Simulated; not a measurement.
# HfC (rocksalt type): a single-point run

The task is a single-point run on HfC (rocksalt type). The structure is shown as the input types it.

Computed with an electronic-structure code (DFT, PBE, PAW with the program's default frozen-core files, scalar-relativistic, unless a step's input says otherwise).

**What is known from experiment.**

Hafnium carbide has the rock-salt structure ($Fm\bar{3}m$), with carbon in the octahedral holes of a face-centred cubic hafnium lattice and strong Hf–C bonds of mixed covalent, ionic and metallic character. The phase tolerates many carbon vacancies and its properties shift with carbon content, so the compiled values below are not fine tests of a calculation on stoichiometric HfC.

Reference works give the cubic cell edge as $4.638$ Å [7] and $4.64$ Å [9]; a third prints $4.641$ under the unit kX [8], though the number fits ångströms. At room temperature, zero-point motion and thermal expansion together enlarge the cell by roughly 0.1–0.2% over a static lattice, which is more than these values differ among themselves. The compiled X-ray density is $12.67$ g/cm³ [12], and a handbook gives $12.7$ g/cm³ [11]. An older handbook figure of $12.2$ g/cm³ [10] is too low for the ideal crystal with this cell.

The stiffness of the Hf–C network shows in the elastic modulus, measured by nanoindentation on a hot-pressed polycrystal at room temperature as $428 \pm 32$ GPa [1]. Compiled moduli are $433$ GPa [3] and $464$ GPa [2], the latter for hard-coating material, with a Poisson ratio of $0.18$ [2]. The first lies within the measured uncertainty and the second just above it.

Compiled mean linear expansion coefficients are $6.59 \times 10^{-6}$ K⁻¹ over 0–1200 °C [13] and $6.6 \times 10^{-6}$ K⁻¹ over 20–1500 °C [14]. An older value of $5.60 \times 10^{-6}$ K⁻¹ over 20–1000 °C [9] is low beside later measurements.

For the enthalpy of formation from the elements, compilations give $-230.1$ kJ/mol [4], $-251.04$ kJ/mol at 298 K [6] and $-60.1$ kcal/mol at 298.15 K [5]. The last two nearly coincide once converted, but both may be too negative.

In X-ray photoemission from an oxygen-deficient hafnium oxide film annealed in vacuum, a C 1s component at $282$ eV is attributed to Hf–C bonds, supported by new Hf 4f doublets [15]. It belongs to a carbide surface layer, not to bulk HfC.

Sources

[1] "High-entropy high-hardness metal carbides discovered by entropy descriptors" (2018, arXiv:1811.07730)
[2] a printed reference work, on hard coating materials and their mechanical thermal properties
[3] a printed reference work, on properties of hard compounds for cemented carbide tools
[4] a printed reference work, on thermochemical data of elements and inorganic compounds
[5] a printed reference work, on standard thermochemical properties of inorganic compounds
[6] a printed reference work, on heats of formation of ceramic compounds
[7] a printed reference work, on crystal data of ultrahigh-temperature ceramics and nitrides
[8] a printed reference work, on carbide, nitride and boride phases in superalloys
[9] a printed reference work, on properties of boride, silicide and carbide ceramics
[10] a printed reference work, on composition and properties of non-oxide ceramics
[11] a printed reference work, on thermal and electrical properties of inorganic compounds
[12] a printed reference work, on densities of metal borides and carbides
[13] a printed reference work, on physical properties of refractory transition metal compounds
[14] a printed reference work, on ultra-high temperature boride and carbide ceramics properties
[15] "Hafnium carbide formation in oxygen deficient hafnium oxide thin films" (2016, arXiv:1606.08227)

This is context; the session makes no direct comparison.

### 1 The starting structure

It takes space group Fm-3m (No. 225, cubic). Conventional cell: a = 4.491 Å, b = 4.491 Å, c = 4.491 Å, α = 90.00°, β = 90.00°, γ = 90.00°. Hf (site symmetry m-3m) has 6 C at 2.25 Å in its first shell of neighbours. C (site symmetry m-3m) is surrounded by 6 Hf at 2.25 Å.

As a file:

```
CELL_PARAMETERS angstrom
0.00000 2.24531 2.24531
2.24531 0.00000 2.24531
2.24531 2.24531 0.00000
ATOMIC_POSITIONS crystal
Hf 0.00000 0.00000 0.00000
C 0.50000 0.50000 0.50000
```

### 2 The calculation

input.yaml

```yaml
crystal:
  lattice:
    - [0.0, 2.2453061152, 2.2453061152]
    - [2.2453061152, 0.0, 2.2453061152]
    - [2.2453061152, 2.2453061152, 0.0]
  atoms:
    - { symbol: Hf, position: [0.0, 0.0, 0.0] }
    - { symbol: C, position: [0.5, 0.5, 0.5] }
kpoints:
  mp_grid: { grid: [15, 15, 15] }
scf:
  occupations: { method: fermi_dirac, width: 0.08 }
  mixing: { algorithm: broyden, beta: 1.0, ndim: 1, preconditioner: none }
  max_iter: 60
hamiltonian:
  xc: pbe
  pseudopotentials: { kind: paw }
output:
  forces: true
  stress: true
  eigenvalues: true
  populations: true
```

Run with:

```console
dft run input.yaml --threads 1 --pin off --max-ram 2048MiB --backend cpu --events-out ev --progress --plain --runs-dir out
```

**Question.** How will this run end, and is anything wrong with its input?

The run converged and reported no error. It gives a pressure of 30 GPa, which is large; a structure far from rest gives such values too, whatever the setting.

Look at the input: scf.mixing.algorithm is broyden; scf.mixing.beta is 1.0; scf.mixing.ndim is 1; scf.mixing.preconditioner is none. The risk: mixing too aggressive. Here it converged all the same; such a setting changes the road, not the converged state. Several mixing settings were changed at once, so this run can't tell how much each is to blame.

Run again and compare: delete scf.mixing.algorithm, scf.mixing.beta, scf.mixing.ndim and scf.mixing.preconditioner (the default then holds).

Of two timed runs behind this (inputs of 2 atoms), the shorter needed 3.7 s of wall time and the longer 4.9 s, on one thread of Intel Xeon Platinum 8259CL (Skylake/Cascade Lake). The hosts were shared, so the times are rough. The program was a development build.
